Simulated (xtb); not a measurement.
**GFN2-xTB run of Br2 (bromine)**

Wanted: a structure relaxation of Br2 (bromine). 

The results are computed with xtb 6.7.1 later snapshot.

6 further runs of the same task are left out: 6 set aside as unsound or not needed.

**What is known from experiment.**

Measured properties of the free Br₂ molecule

All values concern gaseous Br₂, and all except those from [15] are compiled in reference works. The equilibrium bond length of the ground state, from molecular spectroscopy, is 228.10 pm [2]. The rotational constants are Bₑ = 0.082107 cm⁻¹ and B₀ = 0.081948 cm⁻¹ [6]. For ⁷⁹Br₂ the harmonic wavenumber ωₑ is 325.321 cm⁻¹ from molecular spectroscopy [2] and 325.26 ± 0.1 cm⁻¹ from resonance Raman scattering of the gas [7]. Another compiled harmonic value is 323.2 cm⁻¹ [8]. The isotopologue matters at this level, since ωₑ of ⁷⁹Br⁸¹Br lies about 2 cm⁻¹ below that of ⁷⁹Br₂.

The spectroscopic dissociation energy D₀ is 1.9707 eV [2]. Spin-orbit coupling stabilises the separated atoms more than the molecule and lowers this energy by roughly 0.3 eV, which is decisive for a calculation that omits it; zero-point motion takes off a further 0.02 eV. At 298 K the bond dissociation energy is given as 46.1 kcal/mol [1] and 193 kJ/mol [3], which agree after conversion.

The formation enthalpy of the gas is 30.91 kJ/mol at 298 K, relative to liquid bromine [4], and 10.922 ± 0.03 kcal/mol at 0 K [5], where the stable element is solid. Both therefore include the cohesion of a condensed phase.

The first ionisation potential is 10.52 eV [12], and the average dipole polarizability is 7.02 × 10⁻²⁴ cm³ [11].

Two Rydberg states were reached from the ground state by (2+1) REMPI in a supersonic jet in helium, at a rotational temperature of about 25 K. The v = 1 level of [²Π₁/₂]c 5d; 0g⁺ was excited at a two-photon energy of about 81405 cm⁻¹ [15]. For the v = 2 level of [²Π₃/₂]c 6d; 0g⁺ the one-photon energy was 40666.5 cm⁻¹ [15], and the transition takes two such photons. These are energies of single vibronic levels, not vertical excitation energies.

Two other bond lengths are 2.284 Å [10] and an average length of 2.286 Å [9]; the equilibrium length above is the one to compare with a calculated energy minimum.

The electron affinity is less certain. It is given as 2.6 eV [14] and 2.53 eV [13], the latter an older value that later measurements place slightly lower.

An absorption maximum of 483 nm is given for ⁷⁹Br₂ [7]. It belongs to the ³Π(0u⁺) component and is not the maximum of the visible band as a whole, which lies near 415 nm.

Sources

[1] a printed reference work, on bond dissociation energies of gaseous molecules
[2] a printed reference work, on vibration-rotation spectra and constants of diatomic molecules
[3] a printed reference work, on chemical bond energies of small molecules
[4] a printed reference work, on standard thermodynamic data and third law
[5] a printed reference work, on enthalpies of formation of small gas molecules
[6] a printed reference work, on rotational constants and moments of inertia of molecules
[7] a printed reference work, on resonance Raman spectroscopy of diatomic species
[8] a printed reference work, on vibrational spectra and constants of diatomic molecules
[9] a printed reference work, on bond lengths and bond energies of small molecules
[10] a printed reference work, on preparation and properties of halogen fluorides
[11] a printed reference work, on average electric dipole polarizabilities of molecules
[12] a printed reference work, on ionic radii, ionisation potentials and electron affinities
[13] a printed reference work, on electron affinities and ionization energies of molecules
[14] a printed reference work, on molecular dipole moments, polarizabilities and electron affinities
[15] "Predissociation Dynamics of Br2 in the [2Π1/2]c5d; 0g+ and [2Π3/2]c6d; 0g+ Rydberg States by Velocity Map Imaging Study" (2022, doi:10.1021/acsomega.2c02921)

This is context; the session makes no direct comparison.

**1. The structure to begin with**

Br2: 2 atoms, total charge 0, spin state singlet. As SMILES, `BrBr`. All atoms were displaced at random from a relaxed shape. The run starts from this shape.

Bond lengths: Br1–Br2 2.265 Å.

**2. A structure relaxation at GFN2-xTB**

Input file start.xyz:

```xyz
2
Br2
Br     0.989860    -0.302580     0.465390
Br    -0.989300     0.338900    -0.430880
```

Launch:

```
$ xtb start.xyz --opt vtight --gfn 2 --parallel 1 > run.log 2> xtb.err
```

Output:

```text
* xtb version 6.7.1
[...]
          :  # basis functions                  20          :
[...]
          :  # electrons                        14          :
[...]
          :  Hamiltonian                  GFN2-xTB          :
[...]
          :  net charge                          0          :
          :  unpaired electrons                  0          :
[...]
   *** convergence criteria satisfied after 7 iterations ***
[...]
   *** GEOMETRY OPTIMIZATION CONVERGED AFTER 4 ITERATIONS ***
[...]
   *** convergence criteria satisfied after 3 iterations ***
[...]
         ::                     SUMMARY                     ::
         :::::::::::::::::::::::::::::::::::::::::::::::::::::
         :: total energy              -8.173400011575 Eh    ::
         :: gradient norm              0.000079508856 Eh/a0 ::
         :: HOMO-LUMO gap              2.585211126456 eV    ::
         ::.................................................::
         :: SCC energy                -8.175693704698 Eh    ::
         :: -> isotropic ES           -0.000003937884 Eh    ::
         :: -> anisotropic ES          0.002507990208 Eh    ::
         :: -> anisotropic XC         -0.004092736038 Eh    ::
         :: -> dispersion             -0.000964503984 Eh    ::
         :: repulsion energy           0.002293693123 Eh    ::
         :: add. restraining           0.000000000000 Eh    ::
         :: total charge               0.000000000000 e     ::
         :::::::::::::::::::::::::::::::::::::::::::::::::::::
[...]
         7        2.0000           -0.4421808             -12.0324 (HOMO)
         8                         -0.3471760              -9.4471 (LUMO)
[...]
     #   Z          covCN         q      C6AA      α(0)
     1  35          0.977     0.000   184.963    21.928
     2  35          0.977    -0.000   184.963    21.928
[...]
     #   Z sym  total        # sym  WBO       # sym  WBO       # sym  WBO
 ---------------------------------------------------------------------------
     1  35      1.271 --     2      1.271
     2  35      1.271 --     1      1.271
 ---------------------------------------------------------------------------
[...]
molecular dipole:
                 x           y           z       tot (Debye)
 q only:        0.000      -0.000       0.000
   full:       -0.000      -0.000      -0.000       0.000
molecular quadrupole (traceless):
[...]
          | TOTAL ENERGY               -8.173400011575 Eh   |
          | GRADIENT NORM               0.000079508856 Eh/α |
          | HOMO-LUMO GAP               2.585211126456 eV   |
           -------------------------------------------------
[...]
```

Standard error:

```text
normal termination of xtb
```

It also wrote xtbopt.xyz:

```text
2
 energy: -8.173400011575 gnorm: 0.000079508856 xtb: 6.7.1
Br           0.99671188134342       -0.30480081329664        0.46849290006451
Br          -0.99615188134342        0.34112081329664       -0.43398290006451
```

Run time: 0.03 s. Hardware: 1 thread of Arm Neoverse V1, shared host.

Steps, from the record of the run:

```tsv
step	energy from the first frame kept (eV)
0	0.0000
1	-0.0004
2	-0.0014
3	-0.0014
```

After the run. Bond lengths: Br1–Br2 2.281 Å.

**3. Results**

Level: GFN2-xTB.

```
                      quantity         value
       total energy at the end   -8.17340 Eh
                 dipole moment        0.00 D
                   HOMO energy     -12.03 eV
                   LUMO energy      -9.45 eV
                 HOMO–LUMO gap       2.59 eV
                   bond length       2.281 Å
             dispersion energy  -2.53 kJ/mol
mean polarisability (D4 model)    43.9 bohr³
```

At the final geometry: Bond lengths: Br1–Br2 2.281 Å. The optimisation took 4 steps and changed the energy by -0.001 eV.
